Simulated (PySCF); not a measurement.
**PBE/STO-6G run of CH3N (methanimine)**

What is the energy change on altering one bond length of CH3N (methanimine) at PBE/STO-6G? The job is set up through a Python script.

Program for the calculation: PySCF 2.14.0.

8 further runs of the same task are left out: 8 set aside as unsound or not needed.

**What is known from experiment.**

The vibrational fundamentals are the best established values. They were measured by infrared absorption at $3.2\ \mathrm{K}$ on molecules isolated in solid para-hydrogen [2]. The matrix was deposited from methylamine, $\mathrm{Cl_2}$ and para-hydrogen, then photolysed to release Cl atoms and irradiated in the infrared [2]. Nine lines were assigned to methanimine, whose spectrum in this host was already known [2]; they match the nine modes of the molecule.

The N–H stretch lies at $3260.2\ \mathrm{cm^{-1}}$ and the two C–H stretches at $3022.4$ and $2912.1\ \mathrm{cm^{-1}}$ [2]. The C=N stretch is at $1637.4\ \mathrm{cm^{-1}}$, the $\mathrm{CH_2}$ scissor at $1450.2\ \mathrm{cm^{-1}}$ and the H–N–C bend at $1343.3\ \mathrm{cm^{-1}}$ [2]. The three lowest fundamentals are at $1125.1$, $1060.3$ and $1056.9\ \mathrm{cm^{-1}}$ [2]. The last two are an in-plane and an out-of-plane mode, so they are better matched by symmetry than by order.

Para-hydrogen perturbs the molecule little, and the gas-phase band origins lie within about $3\ \mathrm{cm^{-1}}$ of these lines. Anharmonicity matters far more: harmonic wavenumbers lie above the fundamentals, by roughly $100$ to $200\ \mathrm{cm^{-1}}$ for the N–H and C–H stretches and by some tens or less for the other modes.

The geometry comes from reference works and is not a fine test of a calculation. The C=N bond length is $1.273\ \mathrm{Å}$ and the N–H length $1.023\ \mathrm{Å}$ [4]; the H–N–C angle is $110.5^\circ$ [3].

The compiled first ionisation energy is $9.9\ \mathrm{eV}$ [1]. This is close to the known adiabatic threshold; the vertical energy is higher by about half an electronvolt.

The separate C–H lengths are doubtful. An older structure gives $1.081\ \mathrm{Å}$ for the bond anti to N–H and $1.103\ \mathrm{Å}$ for the syn bond [4]. The syn bond is indeed the longer, but the difference of $0.022\ \mathrm{Å}$ is several times too large. Their mean, $1.092\ \mathrm{Å}$, is the safer figure for comparison.

Sources

[1] a printed reference work, on gas-phase proton affinities and ionisation energies
[2] "A chemical link between methylamine and methylene imine and implications for interstellar glycine formation" (2022, doi:10.1038/s42004-022-00677-5)
[3] a printed reference work, on equilibrium geometries of small hydride molecules
[4] a printed reference work, on calculated and experimental geometries of small molecules

The runs below aren't set against these values.

## (1) Starting point

CH3N: 5 atoms, total charge 0, spin state singlet. As SMILES, `C=N`. The coordinates come from a PBE0-D4/def2-TZVP relaxation.

Bond lengths: C1–N2 1.261 Å, C1–H3 1.096 Å, C1–H4 1.092 Å, N2–H5 1.021 Å. Angles: C1–N2–H5 111.0°, N2–C1–H3 124.9°, N2–C1–H4 118.8°, H3–C1–H4 116.3°.

## (2) The energy at PBE/STO-6G

Input file input.py:

```python
# C=N
from pyscf import gto, dft

system = gto.M(
    atom=[
    ('C', (-0.037200, -0.386500, 0.038000)),
    ('N', (0.623200, 0.654300, -0.225900)),
    ('H', (-1.090200, -0.400600, 0.342700)),
    ('H', (0.457500, -1.356900, -0.036200)),
    ('H', (0.046700, 1.489800, -0.118600)),
],
    basis='sto-6g',
    verbose=3,
    max_memory=1860,
    spin=0,
)

mf = dft.RKS(system, xc='pbe')
mf.conv_tol = 1e-10
mf.grids.level = 5
mf.kernel()
if not mf.converged:
    mf = mf.newton().run(mf.mo_coeff, mf.mo_occ)

e_final = mf.e_tot
print('Final energy', e_final)
```

On the command line:

```sh
$ OMP_NUM_THREADS=1 python input.py
```

Standard output:

```text
converged SCF energy = -94.1919552604257
Final energy -94.19195526042567
```

It took 1.8 s on 1 thread of Arm Neoverse V2, shared host; peak memory 0.17 GiB.

## (3) The distorted shape, same level

Input file input.py:

```python
from pyscf import gto, dft

mol = gto.Mole()
mol.atom = [
    ('C', (0.423974, -1.054863, -0.047835)),
    ('N', (1.084374, -0.014063, -0.311735)),
    ('H', (-0.629026, -1.068963, 0.256865)),
    ('H', (0.918674, -2.025263, -0.122035)),
    ('H', (0.046700, 1.489800, -0.118600)),
]
mol.max_memory = 1860
mol.basis = 'sto-6g'
mol.verbose = 4
mol.build()

calc0 = dft.RKS(mol)
calc0.xc = 'pbe'
calc0.conv_tol = 1e-10
calc0.grids.level = 5
calc0.kernel()
if not calc0.converged:
    calc0 = calc0.newton().run(calc0.mo_coeff, calc0.mo_occ)

energy = calc0.e_tot
print('Final energy', energy)
```

On the command line:

```sh
$ OMP_NUM_THREADS=1 python input.py
```

Standard output:

```text
PySCF version 2.14.0

[INPUT] num. atoms = 5
[INPUT] num. electrons = 16
[INPUT] charge = 0
[INPUT] spin (= nelec alpha-beta = 2S) = 0
[INPUT] symmetry False subgroup None
[INPUT] Mole.unit = angstrom
[INPUT] Symbol           X                Y                Z      unit          X                Y                Z       unit  Magmom
[INPUT]  1 C      0.423974000000  -1.054863000000  -0.047835000000 AA    0.801194743936  -1.993402168937  -0.090395049169 Bohr   0.0
[INPUT]  2 N      1.084374000000  -0.014063000000  -0.311735000000 AA    2.049169876599  -0.026575218490  -0.589093773441 Bohr   0.0
[INPUT]  3 H     -0.629026000000  -1.068963000000   0.256865000000 AA   -1.188686865231  -2.020047307293   0.485404500986 Bohr   0.0
[INPUT]  4 H      0.918674000000  -2.025263000000  -0.122035000000 AA    1.736042257759  -3.827192400215  -0.230612727611 Bohr   0.0
[INPUT]  5 H      0.046700000000   1.489800000000  -0.118600000000 AA    0.088250210017   2.815313980377  -0.224121518373 Bohr   0.0

nuclear repulsion = 30.9135889371017
number of shells = 9
number of NR pGTOs = 78
number of NR cGTOs = 13
basis = sto-6g
ecp = {}

******** <class 'pyscf.dft.rks.RKS'> ********
method = RKS
initial guess = minao
damping factor = 0
level_shift factor = 0
DIIS = <class 'pyscf.scf.diis.CDIIS'>
diis_start_cycle = 1
diis_space = 8
diis_damp = 0
SCF conv_tol = 1e-10
SCF conv_tol_grad = None
SCF max_cycles = 50
direct_scf = True
direct_scf_tol = 1e-13
XC library pyscf.dft.libxc version 7.0.0
    S. Lehtola, C. Steigemann, M. J.T. Oliveira, and M. A.L. Marques.,  SoftwareX 7, 1–5 (2018)
XC functionals = pbe
    J. P. Perdew, K. Burke, and M. Ernzerhof.,  Phys. Rev. Lett. 77, 3865 (1996)
    J. P. Perdew, K. Burke, and M. Ernzerhof.,  Phys. Rev. Lett. 78, 1396 (1997)
    J. P. Perdew, K. Burke, and M. Ernzerhof.,  Phys. Rev. Lett. 77, 3865 (1996)
    J. P. Perdew, K. Burke, and M. Ernzerhof.,  Phys. Rev. Lett. 78, 1396 (1997)
radial grids:
    Treutler-Ahlrichs [JCP 102, 346 (1995); DOI:10.1063/1.469408] (M4) radial grids

becke partition: Becke, JCP 88, 2547 (1988); DOI:10.1063/1.454033
pruning grids: <function nwchem_prune>
grids dens level: 5
symmetrized grids: False
atomic radii adjust function: <function treutler_atomic_radii_adjust>
small_rho_cutoff = 0
Set gradient conv threshold to 1e-05
Initial guess from minao.
tot grids = 155712
init E= -94.1250611867131
  HOMO = -0.206066228179319  LUMO = -0.0641810447837305  gap/eV = 3.86089
cycle= 1 E= -94.0141098847854  delta_E= 0.111  |g|= 0.399  |ddm|= 2.79
  HOMO = -0.0614685587326045  LUMO = 0.0642983080331163  gap/eV = 3.42229
cycle= 2 E= -93.4045876155349  delta_E= 0.61  |g|=  1.1  |ddm|= 2.32
  HOMO = -0.146038037596958  LUMO = -0.00999463463691641  gap/eV = 3.70193
cycle= 3 E= -94.039254892811  delta_E= -0.635  |g|= 0.263  |ddm|= 2.25
  HOMO = -0.147320161732666  LUMO = -0.0231921985056878  gap/eV = 3.37769
cycle= 4 E= -94.065878470435  delta_E= -0.0266  |g|= 0.147  |ddm|= 0.338
  HOMO = -0.148894615630311  LUMO = -0.0209309958484294  gap/eV = 3.48207
cycle= 5 E= -94.0567973083955  delta_E= 0.00908  |g|= 0.175  |ddm|= 0.232
  HOMO = -0.145614835007018  LUMO = -0.0230419644509217  gap/eV = 3.33538
cycle= 6 E= -94.0691651882703  delta_E= -0.0124  |g|= 0.0846  |ddm|= 0.165
  HOMO = -0.145510127421186  LUMO = -0.0248368054906253  gap/eV = 3.28369
cycle= 7 E= -94.0717326431453  delta_E= -0.00257  |g|= 0.0464  |ddm|= 0.0697
  HOMO = -0.144445337339072  LUMO = -0.0252425904206289  gap/eV = 3.24367
cycle= 8 E= -94.0727783787367  delta_E= -0.00105  |g|= 0.00618  |ddm|= 0.0702
  HOMO = -0.144349560651083  LUMO = -0.0252805424396856  gap/eV = 3.24003
cycle= 9 E= -94.0727967746348  delta_E= -1.84e-05  |g|= 0.000206  |ddm|= 0.0106
  HOMO = -0.144342414082829  LUMO = -0.02527404032125  gap/eV = 3.24002
cycle= 10 E= -94.0727967931681  delta_E= -1.85e-08  |g|= 4.12e-05  |ddm|= 0.000373
  HOMO = -0.144341472979686  LUMO = -0.0252743573772415  gap/eV = 3.23998
cycle= 11 E= -94.0727967939458  delta_E= -7.78e-10  |g|= 3.24e-06  |ddm|= 7.24e-05
  HOMO = -0.144341478568438  LUMO = -0.025274272927548  gap/eV = 3.23998
cycle= 12 E= -94.0727967939515  delta_E= -5.73e-12  |g|= 6.97e-08  |ddm|= 6.05e-06
  HOMO = -0.144341493386572  LUMO = -0.0252742728897942  gap/eV = 3.23998
Extra cycle  E= -94.0727967939515  delta_E=    0  |g|= 2.89e-07  |ddm|= 5.05e-07
converged SCF energy = -94.0727967939515
Final energy -94.07279679395153
```

Run time: 2.3 s. Hardware: 1 thread of Arm Neoverse V2, shared host; peak memory 0.17 GiB.

## (4) Results

Level: PBE/STO-6G.

```
                                                         quantity         value
                                        first shape: total energy  -94.19196 Eh
                                       first shape: dipole moment        1.74 D
                                         first shape: HOMO energy      -3.55 eV
                                         first shape: LUMO energy       1.15 eV
                                       first shape: HOMO–LUMO gap       4.70 eV
                                    distorted shape: total energy  -94.07280 Eh
                                   distorted shape: dipole moment        1.72 D
                                     distorted shape: HOMO energy      -3.93 eV
                                     distorted shape: LUMO energy      -0.69 eV
                                   distorted shape: HOMO–LUMO gap       3.24 eV
energy change with the N2–H5 bond stretched from 1.021 to 1.837 Å      3.242 eV
```

**Reading.** One bond (distorted shape) is far stretched, which a spin-restricted single reference describes badly; a broken-symmetry solution may lie lower. With the N2–H5 bond stretched from 1.021 to 1.837 Å the energy rises by 3.24 eV (313 kJ/mol). The first shape isn't relaxed at this level, so the change isn't measured from a minimum. A restricted reference can't describe the breaking bond well at this length. The minimal basis adds a large error of its own. Mulliken charges (distorted shape) run from -0.15 on N2 to +0.11 on H4; they depend strongly on the basis.
